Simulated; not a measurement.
# NClO2: a ladder of functionals and wavefunction methods, part 2 of 2

Gaussian basis; functionals in def2-TZVPP, the program's frozen cores in correlated methods. Earlier steps stand in the parts before.

## Step 15: LC-ωPBE (range-separated)

File in.yaml:

```yaml
crystal:
  periodic: [false, false, false]
  atoms:
    - {symbol: O, position_ang: [-0.323098, -0.902863, -0.857348]}
    - {symbol: N, position_ang: [-0.179378, 0.015987, -0.131439]}
    - {symbol: O, position_ang: [-0.804348, 1.003316, 0.031267]}
    - {symbol: Cl, position_ang: [1.306824, -0.116439, 0.957531]}
basis:
  gaussian: {orbitals: def2-TZVPP}
hamiltonian: {xc: {name: LC-wPBE}}
output: {orbitals: {seedname: orbitals}}
```

Run with:

```bash
> dft run in.yaml --threads 2 --pin off --events-out ev --progress --plain --max-ram 32768MiB --backend cpu
```

Standard output (excerpt; [...] marks lines left out):

```text
Functional definition: LC-wPBE
  name "LC-wPBE"
  cite "Vydrov & Scuseria, J. Chem. Phys. 125, 234109 (2006) doi:10.1063/1.2409292"
  cite "Heyd & Scuseria, J. Chem. Phys. 120, 7274 (2004) doi:10.1063/1.1668634"
  cite "Ernzerhof & Perdew, J. Chem. Phys. 109, 3313 (1998) doi:10.1063/1.476928"
  cite "Perdew, Burke & Ernzerhof, Phys. Rev. Lett. 77, 3865 (1996) doi:10.1103/PhysRevLett.77.3865"
  parent pbe
[...]
751 factors; their error is unknown
169 factors; integrals over basis functions are off by at most 7.0e-5 eV
[...]
mean field -18098.72635841 eV, -665.1159259141 hartree, gradient 1.5e-5 eV, S^2 0.000000; 0 other end points of the search recorded, 0 dependent functions left out
reference -18098.72635841 eV, -665.1159259142 hartree; 20, 20 occupied and 115, 115 virtual orbitals, 751 factors
Total energy: -18098.72635841 eV, -665.1159259142 hartree
```

Run time: 1.6 s. Hardware: 2 threads of AMD EPYC 7R13, shared host.

Atomisation energy: 1112.6 kJ/mol (free atoms -18087.196 eV, run apart). HOMO -12.35 eV, LUMO -0.47 eV.

## Step 16: ωB97X-V (range-separated)

in.yaml: that of step 15 with these lines changed.

```diff
@@ -9,3 +9,3 @@
   gaussian: {orbitals: def2-TZVPP}
-hamiltonian: {xc: {name: LC-wPBE}}
+hamiltonian: {xc: {name: wB97X-V}}
 output: {orbitals: {seedname: orbitals}}
```

Same command.

Standard output (excerpt; [...] marks lines left out):

```text
Functional definition: wB97X-V
  name "wB97X-V"
  cite "Mardirossian & Head-Gordon, Phys. Chem. Chem. Phys. 16, 9904 (2014) doi:10.1039/C3CP54374A"
  cite "Becke, J. Chem. Phys. 107, 8554 (1997) doi:10.1063/1.475007"
  cite "Vydrov & Van Voorhis, J. Chem. Phys. 133, 244103 (2010) doi:10.1063/1.3521275"
[...]
      + integral(e_c_pw_opposite_spin*poly(b97_u_opposite, cos0, cos1)) + vv10(b, c)
767 factors; their error is unknown
123 factors; integrals over basis functions are off by at most 6.2e-5 eV
[...]
mean field -18101.83254700 eV, -665.2300762393 hartree, gradient 3.2e-5 eV, S^2 0.000000; 0 other end points of the search recorded, 0 dependent functions left out
reference -18101.83254594 eV, -665.2300762004 hartree; 20, 20 occupied and 115, 115 virtual orbitals, 767 factors
Total energy: -18101.83254594 eV, -665.2300762004 hartree
```

It took 3.1 s on 2 threads of AMD EPYC 7R13, shared host.

With the free atoms at this level, -18090.198 eV in sum, the atomisation energy is 1122.6 kJ/mol. HOMO -11.96 eV, LUMO -0.54 eV.

## Step 17: ωB97M-V (range-separated)

in.yaml: that of step 16 with these lines changed.

```diff
@@ -9,3 +9,3 @@
   gaussian: {orbitals: def2-TZVPP}
-hamiltonian: {xc: {name: wB97X-V}}
-output: {orbitals: {seedname: orbitals}}
+hamiltonian: {xc: {name: wB97M-V}}
+output: {forces: true, orbitals: {seedname: orbitals}}
```

The command is unchanged.

Standard output (excerpt; [...] marks lines left out):

```text
Functional definition: wB97M-V
  name "wB97M-V"
  cite "Mardirossian & Head-Gordon, J. Chem. Phys. 144, 214110 (2016) doi:10.1063/1.4952647"
  cite "Becke, J. Chem. Phys. 107, 8554 (1997) doi:10.1063/1.475007"
  cite "Vydrov & Van Voorhis, J. Chem. Phys. 133, 244103 (2010) doi:10.1063/1.3521275"
  # Of w^i u^j: cxij and so on, Table III.
[...]
  gx(w, u) = 1 - cx + cx01*u + cx10*w
  gss(w, u) = css00 + css04*u^4 + css10*w + css20*w^2 + css43*w^4*u^3
  gos(w, u) = cos00 + cos10*w + (cos20 + cos21*u)*w^2 + (cos60 + cos61*u)*w^6
[...]
      + integral(e_c_pw_mod_opposite_spin*gos(b97_w_opposite, b97_u_opposite)) + vv10(b, c)
767 factors; their error is unknown
123 factors; integrals over basis functions are off by at most 6.2e-5 eV
[...]
mean field -18103.64398038 eV, -665.2966451885 hartree, gradient 5.9e-5 eV, S^2 0.000000; 0 other end points of the search recorded, 0 dependent functions left out
[...]
reference -18103.64400594 eV, -665.2966461276 hartree; 20, 20 occupied and 115, 115 virtual orbitals, 767 factors
Total energy: -18103.64400594 eV, -665.2966461276 hartree
Atom 0 at    -0.323098    -0.902863    -0.857348 Å, force    -0.068600    -0.223725    -0.203485 eV/Å
Atom 1 at    -0.179378     0.015987    -0.131439 Å, force     0.388581    -0.034729     0.284944 eV/Å
Atom 2 at    -0.804348     1.003316     0.031267 Å, force    -0.187346     0.246612     0.015774 eV/Å
Atom 3 at     1.306824    -0.116439     0.957531 Å, force    -0.132636     0.011841    -0.097233 eV/Å
Dipole moment:     0.102362    -0.009119     0.074998 e Å
```

Wall time 4.3 s (2 threads of AMD EPYC 7R13, shared host).

Atomisation energy: 1114.6 kJ/mol (free atoms -18092.092 eV, run apart). HOMO -11.83 eV, LUMO -0.58 eV.

## Step 18: B2PLYP (double hybrid)

in.yaml: that of step 17 with these lines changed.

```diff
@@ -9,3 +9,2 @@
   gaussian: {orbitals: def2-TZVPP}
-hamiltonian: {xc: {name: wB97M-V}}
-output: {forces: true, orbitals: {seedname: orbitals}}
+hamiltonian: {xc: {name: B2PLYP}}
```

Same command.

Standard output (excerpt; [...] marks lines left out):

```text
Functional definition: B2PLYP
  name "B2PLYP"
  cite "Grimme, J. Chem. Phys. 124, 034108 (2006) doi:10.1063/1.2148954"
  cite "Becke, Phys. Rev. A 38, 3098 (1988) doi:10.1103/PhysRevA.38.3098"
  cite "Lee, Yang & Parr, Phys. Rev. B 37, 785 (1988) doi:10.1103/PhysRevB.37.785"
[...]
866 factors; integrals over basis functions are off by at most 6.2e-4 eV
[...]
mean field -18090.64490540 eV, -664.8189379940 hartree, gradient 6.5e-6 eV, S^2 0.000000; 0 other end points of the search recorded, 0 dependent functions left out
8 core orbitals not correlated: weight in the atoms' cores, before any rotation towards them, 1.000 or more for the frozen orbitals, at most 0.000 for the correlated occupied ones
reference -18090.64503066 eV, -664.8189425971 hartree; 12, 12 occupied and 115, 115 virtual orbitals, 866 factors
second order -29.86221127 eV of doubles, -0.00000000 eV of singles
Total energy: -18098.70782770 eV, -665.1152449232 hartree
```

Run time: 2.4 s. Hardware: 2 threads of AMD EPYC 7R13, shared host.

With the free atoms at this level, -18087.275 eV in sum, the atomisation energy is 1103.1 kJ/mol.

## Step 19: PBE-QIDH (double hybrid)

in.yaml: that of step 18 with these lines changed.

```diff
@@ -9,2 +9,2 @@
   gaussian: {orbitals: def2-TZVPP}
-hamiltonian: {xc: {name: B2PLYP}}
+hamiltonian: {xc: {name: PBE-QIDH}}
```

Same command.

Standard output (excerpt; [...] marks lines left out):

```text
Functional definition: PBE-QIDH
  name "PBE-QIDH"
  cite "Brémond, Sancho-García, Pérez-Jiménez & Adamo, J. Chem. Phys. 141, 031101 (2014) doi:10.1063/1.4890314"
  cite "Perdew, Burke & Ernzerhof, Phys. Rev. Lett. 77, 3865 (1996) doi:10.1103/PhysRevLett.77.3865"
[...]
866 factors; integrals over basis functions are off by at most 6.2e-4 eV
[...]
mean field -18083.20416234 eV, -664.5454957300 hartree, gradient 5.3e-6 eV, S^2 0.000000; 0 other end points of the search recorded, 0 dependent functions left out
8 core orbitals not correlated: weight in the atoms' cores, before any rotation towards them, 1.000 or more for the frozen orbitals, at most 0.000 for the correlated occupied ones
reference -18083.20416959 eV, -664.5454959965 hartree; 12, 12 occupied and 115, 115 virtual orbitals, 866 factors
second order -27.43359578 eV of doubles, -0.00000000 eV of singles
Total energy: -18092.34870152 eV, -664.8815513464 hartree
```

It took 2.8 s on 2 threads of AMD EPYC 7R13, shared host.

With the free atoms at this level, -18081.323 eV in sum, the atomisation energy is 1063.8 kJ/mol.

## Step 20: Frontier levels by functional

Dipoles come from the runs that computed forces. Levels, from each run's orbital file:

| functional | HOMO (eV) | LUMO (eV) | gap (eV) | dipole (D) |
| --- | --- | --- | --- | --- |
| LDA (SPW92) | -7.94 | -4.00 | 3.94 |  |
| PBE-D4 | -7.76 | -3.72 | 4.04 | 0.18 |
| revPBE-D4 | -7.69 | -3.62 | 4.07 |  |
| BLYP-D4 | -7.65 | -3.67 | 3.98 |  |
| r2SCAN-D4 | -8.17 | -3.69 | 4.48 | 0.20 |
| B97M-V | -8.29 | -3.60 | 4.69 |  |
| PBE0-D4 | -9.45 | -2.82 | 6.63 |  |
| B3LYP-D4 | -9.17 | -3.13 | 6.04 | 0.48 |
| r2SCANh-D4 | -8.79 | -3.34 | 5.45 |  |
| r2SCAN0-D4 | -9.73 | -2.81 | 6.92 |  |
| HSE06-D4 | -9.04 | -3.21 | 5.83 |  |
| BHLYP-D4 | -11.06 | -1.84 | 9.23 |  |
| CAM-B3LYP-D4 | -10.94 | -1.74 | 9.20 |  |
| LC-ωPBE | -12.35 | -0.47 | 11.88 |  |
| ωB97X-V | -11.96 | -0.54 | 11.42 |  |
| ωB97M-V | -11.83 | -0.58 | 11.24 | 0.61 |

## Step 21: CCSD(T) in def2-SVP

in.yaml: that of step 19 with these lines changed.

```diff
@@ -8,3 +8,3 @@
 basis:
-  gaussian: {orbitals: def2-TZVPP}
-hamiltonian: {xc: {name: PBE-QIDH}}
+  gaussian: {orbitals: def2-SVP}
+correlation: {method: ccsd_t}
```

The command is unchanged.

Standard output (excerpt; [...] marks lines left out):

```text
Functional definition: HF
  name "HF"
  cite "Fock, Z. Phys. 61, 126 (1930) doi:10.1007/BF01340294"
  parent pbe
[...]
562 factors; integrals over basis functions are off by at most 9.8e-4 eV
[...]
mean field -18046.03287977 eV, -663.1794762912 hartree, gradient 1.8e-6 eV, S^2 0.000000; 0 other end points of the search recorded, 0 dependent functions left out; unrestricted orbitals would lower it
8 core orbitals not correlated: weight in the atoms' cores, before any rotation towards them, 1.000 or more for the frozen orbitals, at most 0.000 for the correlated occupied ones
reference -18046.03287977 eV, -663.1794762912 hartree; 12, 12 occupied and 40, 40 virtual orbitals, 562 factors
second order -19.04319880 eV of doubles, -0.00000000 eV of singles
cycle   1  -18.14265426 eV  change    9.0e-1 eV  update   1.5e-1
[...]
cycle  10  -18.99559376 eV  change    2.2e-5 eV  update   2.5e-5
perturbative correction -0.80050132 eV, -0.0294178807 hartree
Total energy: -18065.82897485 eV, -663.9069693670 hartree
```

Wall time 1.2 s (2 threads of AMD EPYC 7R13, shared host).

## Step 22: CCSD(T) in def2-TZVPP

in.yaml: that of step 21 with these lines changed.

```diff
@@ -8,3 +8,4 @@
 basis:
-  gaussian: {orbitals: def2-SVP}
+  gaussian: {orbitals: def2-TZVPP}
 correlation: {method: ccsd_t}
+output: {orbitals: {seedname: orbitals}}
```

The command is unchanged.

Standard output (excerpt; [...] marks lines left out):

```text
Functional definition: HF
  name "HF"
  cite "Fock, Z. Phys. 61, 126 (1930) doi:10.1007/BF01340294"
  parent pbe
[...]
866 factors; integrals over basis functions are off by at most 6.2e-4 eV
[...]
mean field -18057.42408114 eV, -663.5980952204 hartree, gradient 1.5e-6 eV, S^2 0.000000; 0 other end points of the search recorded, 0 dependent functions left out; unrestricted orbitals would lower it
8 core orbitals not correlated: weight in the atoms' cores, before any rotation towards them, 1.000 or more for the frozen orbitals, at most 0.000 for the correlated occupied ones
reference -18057.42408114 eV, -663.5980952204 hartree; 12, 12 occupied and 115, 115 virtual orbitals, 866 factors
second order -24.05171424 eV of doubles, -0.00000000 eV of singles
cycle   1  -22.87989748 eV  change     1.2e0 eV  update   1.6e-1
[...]
cycle  11  -23.90747381 eV  change    2.3e-5 eV  update   1.3e-5
perturbative correction -1.30062057 eV, -0.0477969243 hartree
Total energy: -18082.63217553 eV, -664.5244756023 hartree
```

Run time: 8 s. Hardware: 2 threads of AMD EPYC 7R13, shared host; peak memory 0.61 GiB.

## Step 23: CCSD(T) in def2-QZVPP

in.yaml: that of step 22 with these lines changed.

```diff
@@ -8,4 +8,3 @@
 basis:
-  gaussian: {orbitals: def2-TZVPP}
+  gaussian: {orbitals: "def2-QZVPP.json"}
 correlation: {method: ccsd_t}
-output: {orbitals: {seedname: orbitals}}
```

Run with:

```bash
> dft run in.yaml --threads 2 --pin off --events-out ev --progress --plain --max-ram 32768MiB --backend cuda --devices 0, --max-vram 18GiB
```

Standard output (excerpt; [...] marks lines left out):

```text
Functional definition: HF
  name "HF"
  cite "Fock, Z. Phys. 61, 126 (1930) doi:10.1007/BF01340294"
  parent pbe
[...]
1516 factors; integrals over basis functions are off by at most 6.0e-4 eV
[...]
mean field -18058.02520376 eV, -663.6201860690 hartree, gradient 1.9e-6 eV, S^2 0.000000; 0 other end points of the search recorded, 0 dependent functions left out; unrestricted orbitals would lower it
8 core orbitals not correlated: weight in the atoms' cores, before any rotation towards them, 1.000 or more for the frozen orbitals, at most 0.000 for the correlated occupied ones
reference -18058.02520376 eV, -663.6201860690 hartree; 12, 12 occupied and 221, 221 virtual orbitals, 1516 factors
second order -25.96810932 eV of doubles, -0.00000000 eV of singles
cycle   1  -24.53327749 eV  change     1.4e0 eV  update   1.6e-1
[...]
cycle  12  -25.59825721 eV  change   -1.7e-5 eV  update   9.1e-6
perturbative correction -1.45754848 eV, -0.0535639188 hartree
Total energy: -18085.08100946 eV, -664.6144685893 hartree
```

It took 18 s on 1 × H100 (card shared with other runs) with 2 threads of AMD EPYC 7R13, shared host; peak host memory 0.86 GiB.

Energy pieces by basis (eV):

| basis | HF | MP2 correlation | CCSD correlation | (T) | total |
| --- | --- | --- | --- | --- | --- |
| def2-SVP | -18046.0329 | -19.0432 | -18.9956 | -0.8005 | -18065.8290 |
| def2-TZVPP | -18057.4241 | -24.0517 | -23.9075 | -1.3006 | -18082.6322 |
| def2-QZVPP | -18058.0252 | -25.9681 | -25.5983 | -1.4575 | -18085.0810 |

The report of the def2-TZVPP run gives T1 = 0.0205.

## Step 24: Extrapolating to the complete basis

This step is arithmetic on the last runs, with X = 3 and 4: exp(−7.88√X) for Hartree-Fock, X^−2.97 for correlation.

| level | energy at the limit (eV) |
| --- | --- |
| HF | -18058.1080 |
| MP2 | -18085.4957 |
| CCSD | -18084.9587 |
| CCSD(T) | -18086.5325 |

## Step 25: RPA on PBE orbitals

in.yaml: that of step 23 with these lines changed.

```diff
@@ -8,3 +8,4 @@
 basis:
-  gaussian: {orbitals: "def2-QZVPP.json"}
-correlation: {method: ccsd_t}
+  gaussian: {orbitals: def2-TZVPP}
+hamiltonian: {xc: pbe}
+correlation: {method: rpa}
```

Run with:

```bash
> dft run in.yaml --threads 2 --pin off --events-out ev --progress --plain --max-ram 32768MiB --backend cpu
```

Standard output (excerpt; [...] marks lines left out):

```text
Functional definition: PBE
  name "PBE"
  cite "Perdew, Burke & Ernzerhof, Phys. Rev. Lett. 77, 3865 (1996) doi:10.1103/PhysRevLett.77.3865"
  parent pbe
[...]
866 factors; integrals over basis functions are off by at most 6.2e-4 eV
[...]
mean field -18095.81256091 eV, -665.0088458311 hartree, gradient 9.0e-7 eV, S^2 0.000000; 0 other end points of the search recorded, 0 dependent functions left out
8 core orbitals not correlated: weight in the atoms' cores, before any rotation towards them, 1.000 or more for the frozen orbitals, at most 0.000 for the correlated occupied ones
reference -18055.77908251 eV, -663.5376426355 hartree; 12, 12 occupied and 115, 115 virtual orbitals, 866 factors
Total energy: -18091.88157187 eV, -664.8643846483 hartree
```

Run time: 2.1 s. Hardware: 2 threads of AMD EPYC 7R13, shared host.

RPA correlation: -36.102 eV.

## Step 26: The ladder

Free atoms (2 O, 1 N, 1 Cl) were run apart at each level; the atomisation energy is their sum less the molecule, without zero-point or spin-orbit terms.

Differences are taken before rounding.

| method | rung | atomisation energy (kJ/mol) | from CCSD(T)/CBS (kJ/mol) | time |
| --- | --- | --- | --- | --- |
| LDA (SPW92) | LDA | 1609.9 | +516.5 | 0.66 s |
| PBE-D4 | GGA | 1316.7 | +223.3 | 1.2 s |
| revPBE-D4 | GGA | 1238.1 | +144.7 | 1.1 s |
| BLYP-D4 | GGA | 1230.9 | +137.5 | 1.1 s |
| r2SCAN-D4 | meta-GGA | 1165.6 | +72.2 | 2.2 s |
| B97M-V | meta-GGA | 1140.7 | +47.4 | 2.7 s |
| PBE0-D4 | hybrid | 1139.6 | +46.3 | 1.3 s |
| B3LYP-D4 | hybrid | 1124.9 | +31.5 | 1.7 s |
| r2SCANh-D4 | hybrid | 1107.6 | +14.2 | 2.2 s |
| r2SCAN0-D4 | hybrid | 1023.5 | -69.9 | 2.3 s |
| HSE06-D4 | hybrid | 1143.6 | +50.2 | 1.6 s |
| BHLYP-D4 | hybrid | 909.6 | -183.8 | 1.4 s |
| CAM-B3LYP-D4 | range-separated | 1109.2 | +15.8 | 2.1 s |
| LC-ωPBE | range-separated | 1112.6 | +19.2 | 1.6 s |
| ωB97X-V | range-separated | 1122.6 | +29.2 | 3.1 s |
| ωB97M-V | range-separated | 1114.6 | +21.2 | 4.3 s |
| B2PLYP | double hybrid | 1103.1 | +9.7 | 2.4 s |
| PBE-QIDH | double hybrid | 1063.8 | -29.6 | 2.8 s |
| RPA@PBE | RPA | 961.9 | -131.5 | 2.1 s |
| HF/def2-TZVPP | wavefunction | 229.1 | -864.3 |  |
| MP2/def2-TZVPP | wavefunction | 1140.7 | +47.3 |  |
| CCSD/def2-TZVPP | wavefunction | 935.5 | -157.9 |  |
| CCSD(T)/def2-SVP | wavefunction | 956.5 | -136.9 | 1.2 s |
| CCSD(T)/def2-TZVPP | wavefunction | 1025.0 | -68.4 | 8 s |
| MP2/CBS | wavefunction | 1211.5 | +118.1 |  |
| CCSD(T)/CBS | wavefunction | 1093.4 | 0 | 26 s (GPU) |

Some runs used a GPU and others CPU threads alone; cost is compared among the CPU runs only.

Among the levels timed on like hardware, those that no quicker one beats, quickest first: LDA (SPW92) (0.66 s, +516.5 kJ/mol); revPBE-D4 (1.1 s, +144.7 kJ/mol); BLYP-D4 (1.1 s, +137.5 kJ/mol); CCSD(T)/def2-SVP (1.2 s, -136.9 kJ/mol); PBE0-D4 (1.3 s, +46.3 kJ/mol); LC-ωPBE (1.6 s, +19.2 kJ/mol); CAM-B3LYP-D4 (2.1 s, +15.8 kJ/mol); r2SCANh-D4 (2.2 s, +14.2 kJ/mol); B2PLYP (2.4 s, +9.7 kJ/mol).

LDA (SPW92), LC-ωPBE, B2PLYP, PBE-QIDH carry no dispersion term (for B3LYP, D4 adds 11.0 kJ/mol).

Times are those of the molecule's run; HF, MP2 and CCSD come out of the CCSD(T) runs, and the limit's time is the sum of the runs that it needs.

## Step 27: Results

What follows sums up all 2 parts.

| quantity | value |
| --- | --- |
| atomisation energy, CCSD(T)/CBS | 1093.4 kJ/mol |
| functionals within 5.5 kJ/mol (0.5 %) | none; nearest B2PLYP (+9.7 kJ/mol) |
| farthest beyond LDA | PBE-D4 (+223.3 kJ/mol) |
| mean size of error, GGA | 168.5 kJ/mol |
| mean size of error, meta-GGA | 59.8 kJ/mol |
| mean size of error, hybrid | 66.0 kJ/mol |
| mean size of error, range-separated | 21.3 kJ/mol |
| mean size of error, double hybrid | 19.7 kJ/mol |
| gap, smallest and largest | 3.94 eV (LDA (SPW92)), 11.88 eV (LC-ωPBE) |
| T1 diagnostic | 0.0205 |
| triples share of the correlation energy | 5.2 % |

**Reading.** LDA overbinds by 516.5 kJ/mol (47 %). PBE-D4 is off by +223.3 kJ/mol. Double hybrids carry the basis error of their MP2 part in triple zeta, and no dispersion term here, so their miss is partly the set-up's. By mean error the best rung here is double hybrid (19.7 kJ/mol) and the worst beyond LDA is GGA (168.5 kJ/mol). The gap between the best rungs is small, so their order is not settled. RPA and LDA stand outside this count. The reference freezes the cores and leaves out relativity and excitations past (T), so misses under about 5.5 kJ/mol can't be ranked. Hartree-Fock recovers 21 % of the binding; the rest is correlation. CCSD(T) in def2-SVP is off by -136.9 kJ/mol, so the small basis spoils what the method gains. Orbital gaps span 3.9 to 11.9 eV; exact exchange widens them. The T1 diagnostic, 0.020, is a little above the customary 0.02. The restricted reference is unstable towards a spin-broken one.

B2PLYP reaches 9.7 kJ/mol from the reference in 2.4 s; the quickest level in the cost chart, LDA (SPW92), takes 0.66 s and misses by 516.5 kJ/mol.
